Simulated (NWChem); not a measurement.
**One shape, several levels: triplet LiH**

We compute a comparison of 6 runs (USVWN5/cc-pVTZ, U-revPBE/cc-pVTZ, UBLYP/cc-pVTZ, UPBE/cc-pVTZ, UPBE0/cc-pVTZ, UTPSS/cc-pVTZ) of triplet LiH. 

The results are computed with NWChem 7.3.0.

1 further run of the same task is left out (set aside as unsound or not needed).

**Experimental background.**

Lithium hydride, LiH, free molecule: measured properties

For the X ¹Σ⁺ ground state, reference works give an equilibrium bond length of 1.596 Å [7], with 1.59535 Å [9] and 1.60 Å [10] as further compiled values. The harmonic wavenumber ω_e is 1405.6 cm⁻¹ [7] or 1405.7 cm⁻¹ [6], and the rotational constant B_e is 7.514 cm⁻¹ [7]. Taken with the bond length, this B_e fits ⁷LiH. A rotational constant given simply as B, 7.51 cm⁻¹ [8], matches B_e and not the slightly smaller constant of the vibrational ground level.

The compiled dipole moments are 5.884 D [11], 5.88 D [10] and −5.882 D [12]. The last follows a convention in which a positive sign would put the negative charge on lithium [12], so its minus sign means Li⁺H⁻.

Three lines of the A ¹Σ⁺ – X ¹Σ⁺ system of ⁷LiH were measured by laser-induced fluorescence in a cold supersonic beam, with lithium supplied by laser ablation [5]. From v″ = 0 to v′ = 3, R(0) lies at 805798.1 GHz and R(1) at 805702.4 GHz; from v″ = 1 to v′ = 6, R(0) lies at 797837.6 GHz [5]. The wavemeter's absolute accuracy was ±0.6 GHz, and the frequencies agree with earlier tabulated ones or, for untabulated lines, with values from Dunham coefficients [5]. Each is a transition between single rovibrational levels, to be compared with a calculated level difference and not with a vertical excitation energy.

The compiled energy for dissociation into gaseous atoms is 56 kcal/mol at 0 K [3], and the bond enthalpy at 298 K is 56.91 ± 0.01 kcal/mol [1]. The zero-point energy, about 2 kcal/mol, has to be added to the 0 K value before it is compared with a calculated well depth. The standard enthalpy of formation of the gas is 139.2 kJ/mol [15], which is consistent with the 298 K bond enthalpy.

The compiled electron affinity is 0.342 ± 0.012 eV [4]. Two further compiled values belong to the deuterated molecule, LiD: a first ionization energy of 7.7 ± 0.1 eV [13], and a quadrupole coupling eqQ at the deuteron of 0.033 ± 0.001 MHz, from molecular beam resonance [14]. The isotope shift of the ionization energy is well below the quoted uncertainty.

One compiled dissociation energy, 2.43 eV, is labelled as a room-temperature value [2]. The label is doubtful, since the figure matches the 0 K energy and falls below the 298 K enthalpy.

Sources

[1] a printed reference work, on ionic radii and diatomic bond strengths tables
[2] a printed reference work, on covalent bonding in s-state diatomic molecules
[3] a printed reference work, on heats of formation and dissociation energies
[4] a printed reference work, on electron affinities of molecules and radicals
[5] "A supersonic beam of cold lithium hydride molecules" (2006, arXiv:physics/0612163)
[6] a printed reference work, on ab initio calculations of small molecule properties
[7] a printed reference work, on spectroscopic constants of diatomic molecules
[8] a printed reference work, on rotational energy levels and spectroscopy of linear molecules
[9] a printed reference work, on spectroscopic constants of diatomic molecules
[10] a printed reference work, on bond lengths and dipole moments of small molecules
[11] a printed reference work, on electric dipole moments of small molecules
[12] a printed reference work, on semiempirical orbital calculations compared with observed diatomic molecules
[13] a printed reference work, on gas-phase ionization energies and ion formation enthalpies
[14] a printed reference work, on hyperfine interactions from molecular beam resonance spectroscopy
[15] a printed reference work, on thermodynamic formation data for lead, lithium, magnesium compounds

This is context; the session makes no direct comparison.

## 1. The system as given

LiH: 2 atoms, total charge 0, spin state triplet. As SMILES of the parent species, `[LiH]`. The bond length is the one measured for the parent species. That shape belongs to the parent species and isn't relaxed for this state.

Bond lengths: Li1–H2 1.596 Å.

## 2. A single-point energy at USVWN5/cc-pVTZ (run 1)

The input, hli.xyz:

```xyz
2

Li     0.000000     0.000000     0.000000
H      0.000000     0.000000     1.595700
```

The input, hli.nw:

```
start hli
memory stack 880 mb heap 220 mb global 1100 mb

geometry units angstrom noautosym nocenter noautoz
load format xyz hli.xyz
end

basis spherical bse
* library cc-pVTZ
end

dft
xc slater vwn_5
mult 3
grid xfine
convergence energy 1e-08
maxiter 100
mulliken
print low
end

task dft energy
```

Command:

```console
$ nwchem hli.nw > hli.out
```

The log of the run:

```text
[...]
 d= 0,ls=0.0,diis     1     -7.7781590146 -8.77D+00  1.57D-02  2.49D-02     0.2
[...]
 d= 0,ls=0.0,diis     6     -7.7959082728 -4.10D-10  2.98D-07  1.05D-11     0.9
[...]
         Total DFT energy =       -7.795908272828
      One electron energy =      -12.003700784486
           Coulomb energy =        5.188915526488
    Exchange-Corr. energy =       -1.976004099620
 Nuclear repulsion energy =        0.994881084790
[...]
      Total Density - Mulliken Population Analysis
     ---------------------------------------------
    Atom       Charge   Shell Charges
 -----------   ------   -------------------------------------------------------
    1 Li   3     3.24   1.88  0.09  0.48  0.47  0.13  0.11  0.02  0.02  0.02  0.01
    2 H    1     0.76   0.18  0.46  0.12  0.00  0.00  0.00
[...]
      <S2> =      2.0000 (Exact =     2.0000)
[...]
```

Run time: 1.4 s. Hardware: 1 thread of AMD EPYC 9R45 (Zen 5), shared host; peak memory 0.11 GiB.

## 3. The energy at U-revPBE/cc-pVTZ (run 2)

The input, nw.xyz:

```xyz
2

Li     0.000000     0.000000     0.000000
H      0.000000     0.000000     1.595700
```

The input, nw.nw:

```
start nw
memory 2200 mb
charge 0
geometry noautosym nocenter noautoz
 load format xyz nw.xyz
end
basis spherical bse
 Li library cc-pVTZ
 H library cc-pVTZ
end
dft
 xc revpbe cpbe96
 mult 3
 grid xfine
 convergence energy 1e-08
 maxiter 100
 mulliken
 print medium
end
task dft energy
```

Command:

```console
$ nwchem nw.nw > nw.out
```

The log of the run:

```text
[...]
          Wavefunction type:  spin polarized.
          No. of atoms     :     2
          No. of electrons :     4
[...]
          Charge           :     0
          Spin multiplicity:     3
[...]
          AO basis - number of functions:    44
[...]
              XC Information
              --------------
                        RevPBE Exchange Functional  1.000
            Perdew 1991 LDA Correlation Functional  1.000 local
           PerdewBurkeErnz. Correlation Functional  1.000 non-local
[...]
 d= 0,ls=0.0,diis     1     -7.9382936786 -8.93D+00  1.61D-02  2.68D-02     0.4
[...]
 d= 0,ls=0.0,diis     6     -7.9597572048 -3.71D-09  1.56D-06  2.70D-11     1.8
[...]
         Total DFT energy =       -7.959757204761
      One electron energy =      -12.028388735028
           Coulomb energy =        5.245351235870
    Exchange-Corr. energy =       -2.171600790392
 Nuclear repulsion energy =        0.994881084790
[...]
      Total Density - Mulliken Population Analysis
     ---------------------------------------------
    Atom       Charge   Shell Charges
 -----------   ------   -------------------------------------------------------
    1 Li   3     3.20   2.00 -0.03  0.49  0.47  0.11  0.11  0.02  0.01  0.02  0.00
    2 H    1     0.80   0.20  0.48  0.12  0.00  0.00  0.00
[...]
      <S2> =      2.0000 (Exact =     2.0000)
[...]
```

Run time: 2.3 s. Hardware: 1 thread of AMD EPYC 9R45 (Zen 5), shared host; peak memory 0.11 GiB.

Runs 3 to 5 aren't shown in full; the table further down has their settings and results.

## 4. A single-point energy at UTPSS/cc-pVTZ (run 6)

The input, hli.nw:

```
start hli
memory total 2200 mb

geometry units angstrom noautosym nocenter noautoz
  Li       0.000000       0.000000       0.000000
  H        0.000000       0.000000       1.595700
end

basis spherical bse
  * library cc-pVTZ
end

dft
  xc xtpss03 ctpss03
  mult 3
  grid xfine
  convergence energy 1e-08
  iterations 100
  mulliken
  print medium
end

task dft
```

Command:

```console
$ nwchem hli.nw > hli.out
```

The log of the run:

```text
[...]
          Wavefunction type:  spin polarized.
          No. of atoms     :     2
          No. of electrons :     4
[...]
          Charge           :     0
          Spin multiplicity:     3
[...]
          AO basis - number of functions:    44
[...]
              XC Information
              --------------
                  TPSS metaGGA Exchange Functional  1.000
             TPSS03 metaGGA Correlation Functional  1.000
[...]
 d= 0,ls=0.0,diis     1     -7.9383361974 -8.93D+00  1.63D-02  2.47D-02     0.5
[...]
 d= 0,ls=0.0,diis     8     -7.9601718548 -2.37D-09  3.04D-08  7.98D-14     3.4
[...]
         Total DFT energy =       -7.960171854750
      One electron energy =      -12.035440562777
           Coulomb energy =        5.256642061702
    Exchange-Corr. energy =       -2.176254438465
 Nuclear repulsion energy =        0.994881084790
[...]
      Total Density - Mulliken Population Analysis
     ---------------------------------------------
    Atom       Charge   Shell Charges
 -----------   ------   -------------------------------------------------------
    1 Li   3     3.19   2.01 -0.04  0.48  0.46  0.11  0.12  0.02  0.01  0.02  0.00
    2 H    1     0.81   0.19  0.50  0.11  0.00  0.00  0.00
[...]
      <S2> =      2.0000 (Exact =     2.0000)
[...]
```

It took 3.9 s on 1 thread of AMD EPYC 9R45 (Zen 5), shared host; peak memory 0.11 GiB.

## 5. Overview of the runs

```
run             level  energy (Eh)   ⟨S²⟩  wall time
  1    USVWN5/cc-pVTZ    -7.795908  2.000      1.4 s
  2  U-revPBE/cc-pVTZ    -7.959757  2.000      2.3 s
  3     UBLYP/cc-pVTZ    -7.948878  2.000      2.1 s
  4      UPBE/cc-pVTZ    -7.931978  2.000      2.4 s
  5     UPBE0/cc-pVTZ    -7.938963  2.000      2.6 s
  6     UTPSS/cc-pVTZ    -7.960172  2.000      3.9 s
```

## 6. Summary of results

| quantity | value |
| --- | --- |
| run 6: total energy | -7.96017 Eh |
| run 6: dipole moment | 4.08 D |
| run 6: HOMO energy (highest over α and β) | -2.51 eV |
| run 6: LUMO energy (lowest over α and β) | -1.48 eV |
| run 6: ⟨S²⟩ | 2.000 |

Over runs 2, 3, 4, 5, 6 the dipole moment (its size) runs from 4.05 D (UPBE/cc-pVTZ) to 4.17 D (UPBE0/cc-pVTZ). Totals of different functionals can't be ranked against each other. All runs together took 15 s, the longest 3.9 s.
